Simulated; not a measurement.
**One shape, several levels: doublet [SO3]−**

Aim: a comparison of 6 runs (U-r2SCAN/STO-3G, U-r2SCAN0/STO-3G, U-revPBE/STO-3G, U-wB97M-V/STO-3G, UBLYP/STO-3G, UHSE06/STO-3G) of doublet [SO3]−. 

The calculation is run with an electronic-structure code.

32 further runs of the same task are left out: 12 that didn't finish, 20 set aside as unsound or not needed.

**What is known from experiment.**

Sulfur trioxide, SO₃, free molecule

The free SO₃ molecule is planar with D₃h symmetry, its three equivalent S–O bonds having strong multiple-bond character and a length of 1.4198 Å from infrared spectroscopy, a compiled value [8]. Removing one oxygen atom to leave SO₂ takes 342.7 kJ/mol in a reference compilation [7]. A static well depth exceeds the zero-kelvin dissociation energy by roughly 14 kJ/mol, the zero-point energy lost when the bond breaks.

For formation of the gas from the elements, reference works give enthalpies of −94.6 kcal/mol at 298.16 K [1], −94.39 kcal/mol at 298.15 K [2] and −395.4 kJ/mol [3]; these agree to within about 1 kJ/mol. The compiled standard molar entropy of the gas is 256.65 J/(mol K) at 298.15 K [4].

The electrons are firmly held, with a compiled first ionisation energy of 12.82 eV [6]. The oxygen atoms are only weakly basic: the compiled proton affinity is 588.3 kJ/mol [5], well below that of water.

The asymmetric stretch ν₃ is represented by an infrared band at 1396 cm⁻¹, assigned to SO₃ in an SO₂-containing mixed ice irradiated with soft X-rays at 50 K [9]. The same table also lists the band for unirradiated ice at 90 K [9], which makes its assignment to an irradiation product uncertain. It belongs in any case to a molecule in ice, and is a poor reference for the free molecule.

Sources

[1] a printed reference work, on thermodynamic properties and molecular dipole moments tables
[2] a printed reference work, on heats and free energies of formation of compounds
[3] a printed reference work, on standard thermodynamic properties of inorganic and organic substances
[4] a printed reference work, on thermochemical data of inorganic oxides and sulfates
[5] a printed reference work, on gas-phase proton affinities of small molecules
[6] a printed reference work, on ionisation energies of gas-phase atoms and small molecules
[7] a printed reference work, on melting points, boiling points and bond dissociation energies
[8] a printed reference work, on gas-phase molecular structures of inorganic molecules
[9] "The effect of broadband soft X-rays in SO2-containing ices: Implication on the photochemistry of ices towards young stellar objects" (2015, arXiv:1509.00237)

The runs below aren't set against these values.

## (1) The molecule

The species is [SO3]− (4 atoms), meant as a doublet with charge -1. SMILES of the parent species: `O=S(=O)=O`. The shape is that of a PBE0-D4/def2-TZVP optimisation. That shape belongs to the parent species and isn't relaxed for this state.

Bond lengths: O1–S2 1.419 Å, S2–O3 1.419 Å, S2–O4 1.419 Å. Angles: O1–S2–O3 120.0°, O1–S2–O4 120.0°, O3–S2–O4 120.0°.

## (2) A single-point energy at U-r2SCAN/STO-3G (run 1)

Input file run.yaml:

```yaml
crystal:
  periodic: [false, false, false]
  atoms:
    - {symbol: O, position_ang: [-1.121570, -0.684610, 0.536720]}
    - {symbol: S, position_ang: [0.000010, -0.000030, -0.000040]}
    - {symbol: O, position_ang: [1.308940, -0.327680, 0.440460]}
    - {symbol: O, position_ang: [-0.187380, 1.012320, -0.977150]}
basis:
  gaussian: {orbitals: STO-3G}
total_charge: -1
magnetization: {spin_polarized: true, initial_magnetization: 1}
hamiltonian: {xc: {name: r2SCAN}}
accuracy: high
```

The run is started by

```
$ dft run run.yaml --threads 1 --pin off --max-ram 3480MiB --events-out events.jsonl --progress --plain --runs-dir runs
```

The program printed:

```text
Warning: RAYON_NUM_THREADS=1 ignored (pool sized by the plan → 1); use --threads N
Functional definition: r2SCAN
  name "r2SCAN"
  parameter k0 = 0.174
  parameter k1 = 0.065
  parameter a1 = 4.9479
  exchange = r2scan_x(k0 = k0, k1 = k1, a1 = a1)
  correlation = r2scan_c
465 factors; integrals over basis functions are off by at most 2.8e-8 eV
mean field evaluation 1: about -16745.4652 eV, gradient 3.2e1 eV
mean field evaluation 2: about -16747.8656 eV, gradient 2.6e1 eV
mean field evaluation 4: about -16752.6759 eV, gradient 1.4e-1 eV
mean field evaluation 8: about -16752.6478 eV, gradient 1.7e-3 eV
mean field evaluation 16: about -16752.6478 eV, gradient 9.2e-8 eV
mean field -16752.64782778 eV, -615.6484523185 hartree, gradient 9.2e-8 eV, S^2 0.750348; 0 other end points of the search recorded, 0 dependent functions left out
reference -16752.64782802 eV, -615.6484523271 hartree; 21, 20 occupied and 3, 4 virtual orbitals, 465 factors
Total energy: -16752.64782802 eV, -615.6484523271 hartree
```

It took 5.7 s on 1 thread of Arm Neoverse V1, shared host; peak memory 0.24 GiB.

## (3) The energy at U-r2SCAN0/STO-3G (run 2)

run.yaml, as its differences from that of step 2:

```diff
@@ -10,4 +10,4 @@
 total_charge: -1
+hamiltonian: {xc: {name: r2SCAN0}}
 magnetization: {spin_polarized: true, initial_magnetization: 1}
-hamiltonian: {xc: {name: r2SCAN}}
 accuracy: high
```

The run is started by

```
$ dft run run.yaml --threads 1 --pin off --max-ram 3480MiB --events-out events.jsonl --progress --plain --runs-dir runs
```

The program printed:

```text
Warning: RAYON_NUM_THREADS=1 ignored (pool sized by the plan → 1); use --threads N
Functional definition: r2SCAN0
  name "r2SCAN0"
  parameter a = 0.25
  parameter k0 = 0.174
  parameter k1 = 0.065
  parameter a1 = 4.9479
  exchange = (1 - a)*r2scan_x(k0 = k0, k1 = k1, a1 = a1) + a*exact_x
  correlation = r2scan_c
465 factors; integrals over basis functions are off by at most 2.8e-8 eV
mean field evaluation 1: about -16745.4823 eV, gradient 3.1e1 eV
mean field evaluation 2: about -16749.8616 eV, gradient 1.9e1 eV
mean field evaluation 4: about -16752.0964 eV, gradient 2.3e-1 eV
mean field evaluation 8: about -16752.1319 eV, gradient 4.7e-3 eV
mean field evaluation 16: about -16752.1319 eV, gradient 4.8e-7 eV
mean field -16752.13188124 eV, -615.6294916328 hartree, gradient 2.1e-8 eV, S^2 0.750642; 0 other end points of the search recorded, 0 dependent functions left out
reference -16752.13188142 eV, -615.6294916395 hartree; 21, 20 occupied and 3, 4 virtual orbitals, 465 factors
Total energy: -16752.13188142 eV, -615.6294916395 hartree
```

It took 5.7 s on 1 thread of Arm Neoverse V1, shared host; peak memory 0.24 GiB.

Run 3 isn't shown in full; the table further down has it.

## (4) The energy at U-wB97M-V/STO-3G (run 4)

Input file job.yaml:

```yaml
basis:
  gaussian:
    orbitals: STO-3G
crystal:
  periodic: [false, false, false]
  atoms:
    - symbol: O
      position_ang: [-1.121570, -0.684610, 0.536720]
    - symbol: S
      position_ang: [0.000010, -0.000030, -0.000040]
    - symbol: O
      position_ang: [1.308940, -0.327680, 0.440460]
    - symbol: O
      position_ang: [-0.187380, 1.012320, -0.977150]
total_charge: -1
magnetization:
  spin_polarized: true
  initial_magnetization: 1
hamiltonian:
  xc: {name: wB97M-V}
accuracy: high
```

The run is started by

```
$ dft run job.yaml --threads 1 --pin off --max-ram 3480MiB --events-out events.jsonl --progress --plain --runs-dir runs
```

The program printed:

```text
Warning: RAYON_NUM_THREADS=1 ignored (pool sized by the plan → 1); use --threads N
Functional definition: wB97M-V
  name "wB97M-V"
  parameter omega = 0.3/bohr
  parameter cx = 0.15
  parameter cx01 = 1.007
  parameter cx10 = 0.259
  parameter css00 = 0.443
  parameter css04 = -1.437
  parameter css10 = -4.535
  parameter css20 = -3.390
  parameter css43 = 4.278
  parameter cos00 = 1.000
  parameter cos10 = 1.358
  parameter cos20 = 2.924
  parameter cos21 = -8.812
  parameter cos60 = -1.390
  parameter cos61 = 9.142
  parameter b = 6.0
  parameter c = 0.01
  gx(w, u) = 1 - cx + cx01*u + cx10*w
  gss(w, u) = css00 + css04*u^4 + css10*w + css20*w^2 + css43*w^4*u^3
  gos(w, u) = cos00 + cos10*w + (cos20 + cos21*u)*w^2 + (cos60 + cos61*u)*w^6
  exchange = spin_sum(e_x_unif_sr(omega)*gx(b97_w, b97_u_x)) + cx*exact_x_sr(omega) + exact_x_lr(omega)
  correlation = spin_sum(e_c_pw_mod_same_spin*gss(b97_w, b97_u_same))
      + integral(e_c_pw_mod_opposite_spin*gos(b97_w_opposite, b97_u_opposite)) + vv10(b, c)
465 factors; integrals over basis functions are off by at most 2.8e-8 eV
144 factors; integrals over basis functions are off by at most 6.0e-10 eV
mean field evaluation 1: about -16748.8357 eV, gradient 3.1e1 eV
mean field evaluation 2: about -16754.8425 eV, gradient 1.2e1 eV
mean field evaluation 4: about -16755.6185 eV, gradient 7.4e-2 eV
mean field evaluation 8: about -16755.6501 eV, gradient 8.1e-4 eV
mean field evaluation 16: about -16755.6501 eV, gradient 1.4e-6 eV
mean field -16755.65008496 eV, -615.7587832346 hartree, gradient 6.2e-8 eV, S^2 0.750170; 0 other end points of the search recorded, 0 dependent functions left out
reference -16755.65008605 eV, -615.7587832747 hartree; 21, 20 occupied and 3, 4 virtual orbitals, 465 factors
Total energy: -16755.65008605 eV, -615.7587832747 hartree
```

Run time: 27 s. Hardware: 1 thread of Arm Neoverse V1, shared host; peak memory 0.52 GiB.

Run 5 isn't shown in full; the table further down has it.

## (5) The energy at UHSE06/STO-3G (run 6)

Input file input.yaml:

```yaml
crystal:
  periodic: [false, false, false]
  atoms:
    - {symbol: O, position_ang: [-1.121570, -0.684610, 0.536720]}
    - {symbol: S, position_ang: [0.000010, -0.000030, -0.000040]}
    - {symbol: O, position_ang: [1.308940, -0.327680, 0.440460]}
    - {symbol: O, position_ang: [-0.187380, 1.012320, -0.977150]}
basis:
  gaussian:
    orbitals: STO-3G
magnetization:
  spin_polarized: true
  initial_magnetization: 1
hamiltonian:
  xc: hse06
accuracy: high
total_charge: -1
```

The run is started by

```
$ dft run input.yaml --threads 1 --pin off --max-ram 3480MiB --events-out events.jsonl --progress --plain --runs-dir runs
```

The program printed:

```text
Warning: RAYON_NUM_THREADS=1 ignored (pool sized by the plan → 1); use --threads N
Functional definition: HSE06
  name "HSE06"
  parameter a = 0.25
  parameter omega = 0.11/bohr
  exchange = pbe_x - a*pbe_x_sr(omega) + a*exact_x_sr(omega)
  correlation = pbe_c
465 factors; integrals over basis functions are off by at most 2.8e-8 eV
51 factors; integrals over basis functions are off by at most 6.5e-10 eV
mean field evaluation 1: about -16738.3810 eV, gradient 3.2e1 eV
mean field evaluation 2: about -16742.0015 eV, gradient 2.2e1 eV
mean field evaluation 4: about -16745.2694 eV, gradient 7.1e-2 eV
mean field evaluation 8: about -16745.3251 eV, gradient 5.1e-4 eV
mean field evaluation 16: about -16745.3251 eV, gradient 1.1e-8 eV
mean field -16745.32512506 eV, -615.3793479569 hartree, gradient 1.1e-8 eV, S^2 0.750368; 0 other end points of the search recorded, 0 dependent functions left out
reference -16745.32512600 eV, -615.3793479916 hartree; 21, 20 occupied and 3, 4 virtual orbitals, 465 factors
Total energy: -16745.32512600 eV, -615.3793479916 hartree
```

It took 2.6 s on 1 thread of Arm Neoverse V1, shared host; peak memory 0.14 GiB.

## (6) The series

```
run             level  energy (Eh)   ⟨S²⟩  wall time
  1   U-r2SCAN/STO-3G  -615.648452  0.750      5.7 s
  2  U-r2SCAN0/STO-3G  -615.629492  0.751      5.7 s
  3   U-revPBE/STO-3G  -615.598127  0.750      2.1 s
  4  U-wB97M-V/STO-3G  -615.758783  0.750       27 s
  5      UBLYP/STO-3G  -615.606267  0.750        2 s
  6     UHSE06/STO-3G  -615.379348  0.750      2.6 s
```

## (7) What came out

| quantity | value |
| --- | --- |
| run 6: total energy | -615.37935 Eh |
| run 6: ⟨S²⟩ | 0.750 |

In words: Totals of different functionals can't be ranked against each other. In runs 1, 2, 3, 4, 5, 6 the basis is minimal, so the values are rough. All runs together took 46 s, the longest 27 s.
